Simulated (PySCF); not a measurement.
**SF2 (sulfur difluoride) at CCSD(T)/6-31G**

Aim: the vertical singlet–triplet gap of SF2 (sulfur difluoride) at CCSD(T)/6-31G, from 2 runs. Input form: a Python script.

Program for the calculation: PySCF 2.14.0.

**Experimental background.**

Sulfur difluoride (SF$_2$), free molecule

Sulfur difluoride is a bent triatomic molecule with a singlet ground state, $\tilde{X}\,^1A_1$ [5]. The data below refer to the gas, except for one set of vibrational frequencies measured in a matrix.

Microwave spectroscopy gives an S–F bond length of $1.5921$ Å and an F–S–F angle of $98.20^\circ$, as compiled in a reference work [2]. A second compilation lists $158.8$ pm and $98^\circ$ [1]. The two lengths differ by about $0.4$ pm, while the angles agree to the nearest degree.

The electric dipole moment is tabulated as $3.50 \times 10^{-30}$ C m [3] and as $1.05$ D [4], which are the same value to the precision quoted.

For the vibrational fundamentals of the ground state, a compilation of gas-phase spectroscopy gives $840$ cm$^{-1}$ for the symmetric stretch $\nu_1$, $357$ cm$^{-1}$ for the bend $\nu_2$ and $809$ cm$^{-1}$ for the antisymmetric stretch $\nu_3$ [7]. Later high-resolution work on the gas places $\nu_3$ a few wavenumbers higher. Compiled values for the matrix-isolated molecule are $825.4$, $357.5$ and $799.2$ cm$^{-1}$ in the same order [6]. The matrix values of the two stretches are thus lower by about $15$ and $10$ cm$^{-1}$, whereas the bend is almost unchanged. Anharmonicity puts the observed stretching fundamentals below the corresponding harmonic frequencies, by roughly $10$ cm$^{-1}$.

Three $5p$ Rydberg states have been observed by mass-selective (3+1) resonance-enhanced multiphoton ionization of $^{32}$SF$_2$, made by a pulsed discharge through SF$_6$ and argon in a molecular beam [5]. Their 0–0 band origins, given as three-photon energies above the vibrationless level of the ground state, are $71837$ cm$^{-1}$ for $\tilde{K}(5p_1)$, $72134$ cm$^{-1}$ for $\tilde{L}(5p_2)$ and $72336$ cm$^{-1}$ for $\tilde{M}(5p_3)$ [5]. These are energies between vibrational levels, and neither vertical excitation energies nor maxima of one-photon absorption. The symmetric S–F stretch, read from the band intervals of each progression, is $915$ cm$^{-1}$ in $\tilde{K}$, $912$ cm$^{-1}$ in $\tilde{L}$ and $926$ cm$^{-1}$ in $\tilde{M}$ [5]. These three frequencies describe the excited states and are to be compared with calculations on those states, not on the ground state.

Sources

[1] a printed reference work, on bonding and geometry of period 3 fluorides
[2] a printed reference work, on gas-phase molecular structures of inorganic molecules
[3] a printed reference work, on dipole and quadrupole moments of gas molecules
[4] a printed reference work, on electric dipole moments of small molecules
[5] "Observation of the 5p Rydberg states of sulfur difluoride radical by resonance-enhanced multiphoton ionization spectroscopy" (2008, arXiv:0808.1200)
[6] a printed reference work, on vibrational frequencies of triatomic metal halide molecules
[7] a printed reference work, on vibrational frequencies of triatomic metal halides

This is context; the session makes no direct comparison.

### Step 1. The structure to begin with

SF2 has 3 atoms, charge 0, and is taken as a singlet. As SMILES, `FSF`. Geometry: relaxed at GFN2-xTB.

Bond lengths: F1–S2 1.632 Å, S2–F3 1.632 Å. Angles: F1–S2–F3 97.2°.

### Step 2. The energy at CCSD(T)/6-31G

job.py

```python
from pyscf import gto, cc

system = gto.Mole()
system.atom = '''
F      0.454740     1.131520     0.375070
S     -0.626960     0.131720    -0.328340
F      0.172220    -1.263230    -0.046730
'''
system.verbose = 4
system.basis = '6-31g'
system.max_memory = 1860
system.build()

calc0 = system.RHF()
calc0.conv_tol = 1e-10
calc0.kernel()
if not calc0.converged:
    calc0 = calc0.newton().run(calc0.mo_coeff, calc0.mo_occ)

mycc = cc.CCSD(calc0, frozen=7)
mycc.kernel()
e_t = mycc.ccsd_t()
e_tot = mycc.e_tot + e_t
print('E(%s) = %.9f' % ('CCSD(T)', e_tot))
```

Launch:

```sh
$ OMP_NUM_THREADS=1 python job.py
```

Log:

```text
PySCF version 2.14.0

[INPUT] num. atoms = 3
[INPUT] num. electrons = 34
[INPUT] charge = 0
[INPUT] spin (= nelec alpha-beta = 2S) = 0
[INPUT] symmetry False subgroup None
[INPUT] Mole.unit = angstrom
[INPUT] Symbol           X                Y                Z      unit          X                Y                Z       unit  Magmom
[INPUT]  1 F      0.454740000000   1.131520000000   0.375070000000 AA    0.859334057885   2.138262904468   0.708779577541 Bohr   0.0
[INPUT]  2 S     -0.626960000000   0.131720000000  -0.328340000000 AA   -1.184782691057   0.248914725128  -0.620472675740 Bohr   0.0
[INPUT]  3 F      0.172220000000  -1.263230000000  -0.046730000000 AA    0.325448633173  -2.387158732334  -0.088306901801 Bohr   0.0

nuclear repulsion = 110.880898180369
number of shells = 17
number of NR pGTOs = 90
number of NR cGTOs = 31
basis = 6-31g
ecp = {}

******** <class 'pyscf.scf.hf.RHF'> ********
method = RHF
initial guess = minao
damping factor = 0
level_shift factor = 0
DIIS = <class 'pyscf.scf.diis.CDIIS'>
diis_start_cycle = 1
diis_space = 8
diis_damp = 0
SCF conv_tol = 1e-10
SCF conv_tol_grad = None
SCF max_cycles = 50
direct_scf = True
direct_scf_tol = 1e-13
Set gradient conv threshold to 1e-05
Initial guess from minao.
init E= -596.391460367205
  HOMO = -0.231487851892699  LUMO = -0.0344235647796194  gap/eV = 5.36239
cycle= 1 E= -596.13866903289  delta_E= 0.253  |g|= 0.514  |ddm|= 1.98
  HOMO = -0.463864080812722  LUMO = 0.0308692064302138  gap/eV = 13.46238
cycle= 2 E= -596.191645410817  delta_E= -0.053  |g|= 0.331  |ddm|= 0.796
  HOMO = -0.441276041817185  LUMO = 0.0576804760376426  gap/eV = 13.57730
cycle= 3 E= -596.209907784872  delta_E= -0.0183  |g|= 0.0373  |ddm|= 0.217
  HOMO = -0.426583323490871  LUMO = 0.0752065569971987  gap/eV = 13.65440
cycle= 4 E= -596.210538197886  delta_E= -0.00063  |g|= 0.0115  |ddm|= 0.0557
  HOMO = -0.428730927756115  LUMO = 0.073905483638784  gap/eV = 13.67743
cycle= 5 E= -596.210636929284  delta_E= -9.87e-05  |g|= 0.0037  |ddm|= 0.0242
  HOMO = -0.428103802853571  LUMO = 0.0743316534126608  gap/eV = 13.67197
cycle= 6 E= -596.210647784787  delta_E= -1.09e-05  |g|= 0.000644  |ddm|= 0.00991
  HOMO = -0.427989091850608  LUMO = 0.0743943423049225  gap/eV = 13.67055
cycle= 7 E= -596.210648096056  delta_E= -3.11e-07  |g|= 6.75e-05  |ddm|= 0.00186
  HOMO = -0.427988432593972  LUMO = 0.0743819187962065  gap/eV = 13.67019
cycle= 8 E= -596.21064809929  delta_E= -3.23e-09  |g|= 2.41e-05  |ddm|= 0.000163
  HOMO = -0.427988083727328  LUMO = 0.0743814844154524  gap/eV = 13.67017
cycle= 9 E= -596.210648099579  delta_E= -2.88e-10  |g|= 1.23e-05  |ddm|= 3.31e-05
  HOMO = -0.427988161053171  LUMO = 0.0743809714416521  gap/eV = 13.67016
cycle= 10 E= -596.210648099667  delta_E= -8.82e-11  |g|= 3.28e-06  |ddm|= 2.09e-05
  HOMO = -0.427987924682905  LUMO = 0.0743812462082061  gap/eV = 13.67016
Extra cycle  E= -596.210648099673  delta_E= -5.91e-12  |g|= 1.73e-06  |ddm|= 4.59e-06
converged SCF energy = -596.210648099673

******** <class 'pyscf.cc.ccsd.CCSD'> ********
CC2 = 0
CCSD nocc = 10, nmo = 24
frozen orbitals 7
max_cycle = 50
direct = 0
conv_tol = 1e-07
conv_tol_normt = 1e-05
diis_space = 6
diis_start_cycle = 0
diis_start_energy_diff = 1e+09
Init t2, MP2 energy = -596.516618114946  E_corr(MP2) -0.30597001527327
Init E_corr(CCSD) = -0.305970015274564
cycle = 1  E_corr(CCSD) = -0.297522173308354  dE = 0.00844784197  norm(t1,t2) = 0.0558467
cycle = 2  E_corr(CCSD) = -0.307599047688759  dE = -0.0100768744  norm(t1,t2) = 0.0200163
cycle = 3  E_corr(CCSD) = -0.307872979126189  dE = -0.000273931437  norm(t1,t2) = 0.011111
cycle = 4  E_corr(CCSD) = -0.309801220370464  dE = -0.00192824124  norm(t1,t2) = 0.00477729
cycle = 5  E_corr(CCSD) = -0.309832097026645  dE = -3.08766562e-05  norm(t1,t2) = 0.0012578
cycle = 6  E_corr(CCSD) = -0.30973208280406  dE = 0.000100014223  norm(t1,t2) = 0.000512415
cycle = 7  E_corr(CCSD) = -0.309723873453763  dE = 8.2093503e-06  norm(t1,t2) = 0.000145401
cycle = 8  E_corr(CCSD) = -0.309730810328386  dE = -6.93687462e-06  norm(t1,t2) = 4.35837e-05
cycle = 9  E_corr(CCSD) = -0.309729896509888  dE = 9.13818498e-07  norm(t1,t2) = 1.56958e-05
cycle = 10  E_corr(CCSD) = -0.309730540419734  dE = -6.43909846e-07  norm(t1,t2) = 6.91081e-06
cycle = 11  E_corr(CCSD) = -0.309730377434056  dE = 1.62985678e-07  norm(t1,t2) = 1.93465e-06
cycle = 12  E_corr(CCSD) = -0.309730340632571  dE = 3.68014849e-08  norm(t1,t2) = 7.94285e-07
CCSD converged
E(CCSD) = -596.5203784403052  E_corr = -0.3097303406325706
CCSD(T) correction = -0.00537652435710024
E(CCSD(T)) = -596.525754965
```

It took 0.95 s on 1 thread of Arm Neoverse V2, shared host; peak memory 0.12 GiB.

### Step 3. The triplet at the same level

run.py

```python
from pyscf import gto, scf, cc

molecule = gto.Mole()
molecule.atom = '''
F      0.859334     2.138263     0.708780
S     -1.184783     0.248915    -0.620473
F      0.325449    -2.387159    -0.088307
'''
molecule.basis = '6-31g'
molecule.max_memory = 1860
molecule.unit = 'bohr'
molecule.verbose = 3
molecule.spin = 2
molecule.build()

mf = scf.UHF(molecule)
mf.conv_tol = 1e-10
mf.kernel()
if not mf.converged:
    mf = mf.newton().run(mf.mo_coeff, mf.mo_occ)

mycc = cc.CCSD(mf, frozen=7)
mycc.kernel()
e_t = mycc.ccsd_t()
e_final = mycc.e_tot + e_t
print('E(%s) = %.9f' % ('CCSD(T)', e_final))
```

Launch:

```sh
$ OMP_NUM_THREADS=1 python run.py
```

Log:

```text
WARN: HOMO -0.0344237441489588 >= LUMO -0.23148791001729

converged SCF energy = -596.100574121702  <S^2> = 2.0290536  2S+1 = 3.0193069
E(UCCSD) = -596.4050582151815  E_corr = -0.3044840934792934
UCCSD(T) correction = -0.00679540210699792
E(CCSD(T)) = -596.411853617
```

It took 1.6 s on 1 thread of Arm Neoverse V2, shared host; peak memory 0.12 GiB.

### Step 4. Results

At CCSD(T)/6-31G, 7 core orbitals frozen:

| quantity | value |
| --- | --- |
| singlet: total energy | -596.52575 Eh |
| singlet: dipole moment (Hartree–Fock density) | 2.46 D |
| singlet: HOMO energy (Hartree–Fock orbitals) | -11.65 eV |
| singlet: LUMO energy (Hartree–Fock orbitals) | 2.02 eV |
| singlet: HOMO–LUMO gap (Hartree–Fock orbitals) | 13.67 eV |
| singlet: correlation energy (7 core orbitals frozen) | -315.1 mEh |
| singlet: (T) correction | -5.38 mEh |
| singlet: T1 diagnostic | 0.014 |
| triplet: total energy | -596.41185 Eh |
| triplet: dipole moment (Hartree–Fock density) | 2.39 D |
| triplet: HOMO energy (Hartree–Fock orbitals) (highest over α and β) | -8.54 eV |
| triplet: LUMO energy (Hartree–Fock orbitals) (lowest over α and β) | -0.80 eV |
| triplet: correlation energy (7 core orbitals frozen) | -311.3 mEh |
| triplet: (T) correction | -6.80 mEh |
| triplet: ⟨S²⟩ of the reference determinant | 2.029 |
| triplet: T1 diagnostic | 0.023 |
| vertical energy of the triplet above the singlet | 3.099 eV |

At this shape the triplet lies 3.10 eV (71 kcal/mol) above the singlet. Mulliken charges (singlet) of the mean-field density run from -0.48 on F1 to +0.96 on S2. The triples (singlet) make up 1.7 % of the correlation energy. The triples (triplet) make up 2.2 % of the correlation energy.
